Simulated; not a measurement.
# F3N: harmonic frequencies at the relaxed geometry in Python

Aim: harmonic frequencies at the relaxed geometry, for F3N, run from a script. SMILES: FN(F)F.

Program: the Python package of the program. Level of theory: r2SCAN+D4/cc-pVDZ. These are calculated values, not measurements.

**Measured values to compare with.**

NF₃ is a trigonal pyramid with three equivalent N–F single bonds and a lone pair on nitrogen. Reference works give the bond length as 1.371 Å [4], 1.37 Å [5] and 1.36 ± 0.02 Å [6], and the F–N–F angle as 102.1° [5], 102.3° [7] and 102.5 ± 1.5° [6]. These compiled geometries are a guide rather than a fine test.

The compiled rotational constants are more precise: B₀ = 0.356282 cm⁻¹ for the ¹⁴N species [9], and 10680.96 MHz perpendicular to the symmetry axis, from rotational spectroscopy [10]. After conversion of units they agree to about one part in 10⁵. A bond length of 1.371 Å with an angle of 102.1° reproduces them to about 0.1%, whereas 1.36 Å with 102.5° gives a constant more than 1% too large, though still within the uncertainty of that bond length.

Two compiled fundamentals belong to the N–F stretches: ν₁, the symmetric one, at 1032 cm⁻¹ and ν₃, the degenerate one, at 905 cm⁻¹ [13].

The mean N–F bond energy is compiled as 66.7 kcal/mol [8]. Removing the first fluorine, NF₃ → NF₂ + F, takes 58.4 ± 4.4 kcal/mol [3], a different quantity. This was derived through a thermochemical cycle from the N₂F₄ dissociation enthalpy, measured by mass spectrometry, and literature formation enthalpies, among them −29.7 ± 1.8 kcal/mol for NF₃, quoted from earlier work [3].

For the formation enthalpy of the gas, reference works give a standard value of −132.1 kJ/mol [1], about −32 kcal/mol, and −30.06 ± 0.3 kcal/mol for the ideal gas at 0 K [2]. The gap between these two has the sign and rough size expected for warming from 0 K to room temperature. Putting the standard value into the cycle would raise the first dissociation energy by about 2 kcal/mol, well inside its uncertainty.

A static calculation should give harmonic stretching wavenumbers roughly 20 cm⁻¹ above the fundamentals, an equilibrium rotational constant slightly above B₀, and an atomisation energy larger by the zero-point energy, roughly 6 kcal/mol.

The compiled dipole moments are small and close together: 0.23 D [5], 0.235 D [11] and 0.24 D [12]. Reference works also give a ¹⁴N quadrupole coupling with a magnitude of 7.07 MHz in the gas [14] (the constant along the symmetry axis is negative) and an average ground-state dipole polarizability of 3.62 × 10⁻²⁴ cm³ [15]. The latter is a static value that likely includes a vibrational part, so a purely electronic polarizability should come out clearly lower. The compiled first ionisation energy, 13.2 eV [16], is an old value; the modern one is near 13 eV.

Sources

[1] a printed reference work, on standard thermodynamic data of inorganic substances
[2] a printed reference work, on enthalpies of formation of small gas molecules
[3] "Mass Spectrometric Study of NF2, NF3, N2F2, and N2F4" (1961, doi:10.6028/jres.065A.041)
[4] a printed reference work, on bond lengths, covalent radii and electronegativity differences
[5] a printed reference work, on dipole moments and bond data of small molecules
[6] a printed reference work, on bond lengths and angles of inorganic molecules
[7] a printed reference work, on bond angles and electron pair repulsion in molecules
[8] a printed reference work, on polar covalence and bond energies of gaseous halides
[9] a printed reference work, on rotational constants and geometries of four-atomic molecules
[10] a printed reference work, on rotational energy levels of symmetric rotor molecules
[11] a printed reference work, on permittivity and dipole moments of gases
[12] a printed reference work, on molecular shape and dipole moments of molecules
[13] a printed reference work, on rotational constants, vibrational frequencies and rotation barriers of molecules
[14] a printed reference work, on nuclear quadrupole resonance of inorganic compounds
[15] a printed reference work, on average electric dipole polarizabilities of molecules
[16] a printed reference work, on ionisation energies of atoms and small molecules

Compared below:

“Rovibrational Interaction and Vibrational Constants of the Symmetric Top Molecule 14NF3”, 2013, pmc:3677640 quotes, for the gas of F3N: rotational constant 0.194993 ± 0.00000044 cm⁻¹.

How close the calculation comes is told below.

**1. Starting point**

Bond lengths: F1–N2 1.379 Å, N2–F3 1.379 Å, N2–F4 1.379 Å. Angles: F1–N2–F3 110.4°, F1–N2–F4 110.4°, F3–N2–F4 110.4°.

The script holds or builds the structure itself.

**2. The script**

The input, f3n_freq.py:

```python
'''Harmonic frequencies of F3N at its relaxed geometry.'''

import itertools
import warnings

import dft as az
from ase.data import atomic_numbers, covalent_radii
import numpy as np

warnings.simplefilter('ignore', az.DeckWarning)

geometry_ang = [
    ('F', (1.2759, -0.2862, -0.1086)),
    ('N', (-0.0003, -0.0004, 0.3286)),
    ('F', (-0.3898, 1.2482, -0.1085)),
    ('F', (-0.8858, -0.9616, -0.1115)),
]
molecule = az.Crystal.molecule()
for symbol, xyz in geometry_ang:
    molecule = molecule.atom(symbol, xyz)

calculation = (
    molecule.calculation()
    .basis(gaussian='cc-pVDZ')  # atom-centred Gaussian functions
    .functional('r2scan', dispersion='d4')
)
symbols = [site.symbol for site in molecule.cartesian_sites]
start = np.array([site.position_ang for site in molecule.cartesian_sites], dtype=float)
report = calculation.relax(force_tolerance=0.003).run(threads=1).report
end = np.array(report['positions_ang'])

# pairs closer than 1.2 times the sum of covalent radii, before or after
radius = [covalent_radii[atomic_numbers[s]] for s in symbols]
span = lambda where, i, j: np.linalg.norm(where[i] - where[j])
bonded = [(i, j) for i, j in itertools.combinations(range(len(symbols)), 2) if min(span(start, i, j), span(end, i, j)) < 1.2 * (radius[i] + radius[j])]
print('pair        before    after (A)')
for i, j in bonded:
    print(f'{symbols[i]}{i}-{symbols[j]}{j}'.ljust(10), f'{span(start, i, j):8.4f} {span(end, i, j):8.4f}')

# frequencies need a stationary point, so they are taken at the relaxed geometry
minimum = az.Crystal.molecule()
for symbol, place in zip(symbols, end):
    minimum = minimum.atom(symbol, place.tolist())
vibrating = (
    minimum.calculation()
    .basis(gaussian='cc-pVDZ')  # atom-centred Gaussian functions
    .functional('r2scan', dispersion='d4')
    .phonons(temperatures=(100, 500, 100))
)
vib = vibrating.run(threads=1).report['vibrations']
sums = vib['harmonic_sums']
modes = [m['omega_inv_cm'] for m in sums['modes_at_gamma'] if m['rigid_motion'] == 'no']
print('frequencies (1/cm):', ' '.join(f'{w:.0f}' for w in modes))
print('imaginary modes:', sum(w < 0 for w in modes), ' zero-point energy:', round(sums['zero_point_energy_ev'], 4), 'eV')
print('T (K)   F_vib (eV)   S_vib (meV/K)   C_vib (meV/K)')
for row in zip(sums['temperatures_k'], sums['vibrational_free_energy_ev'], vib['entropy_ev_per_k'], vib['heat_capacity_ev_per_k']):
    print(f'{row[0]:6.1f} {row[1]:11.4f} {1000 * row[2]:13.4f} {1000 * row[3]:15.4f}')
```

**3. The calls as engine input**

The package turns the script's settings into the engine's input (first run):

```yaml
crystal:
  periodic: [false, false, false]
  atoms:
    - { symbol: F, position_ang: [1.2759, -0.2862, -0.1086] }
    - { symbol: "N", position_ang: [-0.0003, -0.0004, 0.3286] }
    - { symbol: F, position_ang: [-0.3898, 1.2482, -0.1085] }
    - { symbol: F, position_ang: [-0.8858, -0.9616, -0.1115] }
basis:
  gaussian:
    orbitals: cc-pVDZ
hamiltonian:
  xc: r2scan
  dispersion: d4
relax:
  f_tol: 0.003
```

**4. Launch**

On the command line:

```bash
python f3n_freq.py
```

Log:

```text
pair        before    after (A)
F0-N1        1.3790   1.3894
N1-F2        1.3790   1.3894
N1-F3        1.3790   1.3894
frequencies (1/cm): 473 473 630 844 844 1034
imaginary modes: 0  zero-point energy: 0.2664 eV
T (K)   F_vib (eV)   S_vib (meV/K)   C_vib (meV/K)
 100.0      0.2664        0.0016          0.0098
 200.0      0.2649        0.0345          0.1081
 300.0      0.2584        0.1007          0.2227
 400.0      0.2445        0.1772          0.3079
 500.0      0.2230        0.2525          0.3651
```

It took 37 s on 1 thread of Arm Neoverse V1, shared host; peak memory 0.18 GiB.

**5. What changed from run to run**

The engine's inputs for the other runs:

Run 2, against run 1:

```diff
@@ -4,4 +4,4 @@
-    - { symbol: F, position_ang: [1.2759, -0.2862, -0.1086] }
-    - { symbol: "N", position_ang: [-0.0003, -0.0004, 0.3286] }
-    - { symbol: F, position_ang: [-0.3898, 1.2482, -0.1085] }
-    - { symbol: F, position_ang: [-0.8858, -0.9616, -0.1115] }
+    - { symbol: F, position_ang: [1.2137153751388254, -0.27220117030641205, -0.15395827676728338] }
+    - { symbol: "N", position_ang: [-0.00045354232986442405, -0.0005320624885134438, 0.46450370226836457] }
+    - { symbol: F, position_ang: [-0.37074504574788036, 1.1873456450720947, -0.15383933133140515] }
+    - { symbol: F, position_ang: [-0.8425167870610804, -0.9146124122771692, -0.15670609416967599] }
@@ -14,2 +14,5 @@
-relax:
-  f_tol: 0.003
+phonons:
+  temperatures:
+    t_min: 100.0
+    t_max: 500.0
+    t_step: 100.0
```

**6. What each run gave**

One row for each of the 2 runs:

| run | kind of run | energy from run 2 (eV) | SCF cycles in all | CPU time (s) |
| --- | --- | --- | --- | --- |
| 1 | relaxation | 0.0000 | 70 | 15 |
| 2 | phonons | 0.0000 | 117 | 21 |

**7. Path of the relaxation of run 1**

The steps of the relaxation:

```
step  energy from step 1 (eV)  largest force component (eV/Å)
   1                   0.0000                          5.7223
   2                  -0.4799                          2.9514
   3                  -0.5861                          0.8424
   4                  -0.5956                          0.0492
   5                  -0.5958                          0.0195
   6                  -0.5958                          0.0008
```

Step 1 is the start.

Before: Bond lengths: F1–N2 1.379 Å, N2–F3 1.379 Å, N2–F4 1.379 Å. Angles: F1–N2–F3 110.4°, F1–N2–F4 110.4°, F3–N2–F4 110.4°.

After: Bond lengths: F1–N2 1.389 Å, N2–F3 1.389 Å, N2–F4 1.389 Å. Angles: F1–N2–F3 101.7°, F1–N2–F4 101.7°, F3–N2–F4 101.7°.

**8. Vibrations**

Frequencies (cm⁻¹; negative: imaginary): 473, 473, 630, 844, 844, 1034.

**9. Results**

| quantity | value |
| --- | --- |
| runs compared | 2 |
| moves of the relaxation of run 1 | 5 |
| energy gained in run 1 | 0.596 eV |
| last largest force component of run 1 | 0.0008 eV/Å |
| highest frequency | 1034 cm⁻¹ |
| imaginary modes | 0 |
| zero-point energy | 0.266 eV |

In words: The relaxed geometry gives a rotational constant C of 0.1912 cm⁻¹ for the commonest isotopes; measured is 0.194993 cm⁻¹ (quoted in “Rovibrational Interaction and Vibrational Constants of the Symmetric Top Molecule 14NF3”, 2013, pmc:3677640), a miss of -1.9 %. Ground-state constants hold zero-point motion. Run 1: The relaxation took 5 moves; the largest shift is 0.136 Å, of atom 2 (N). All frequencies are real, so the geometry is a minimum. The values are harmonic; measured fundamentals also hold anharmonic shifts, mostly downward for stretches. The frequencies are harmonic and unscaled, in a modest basis.
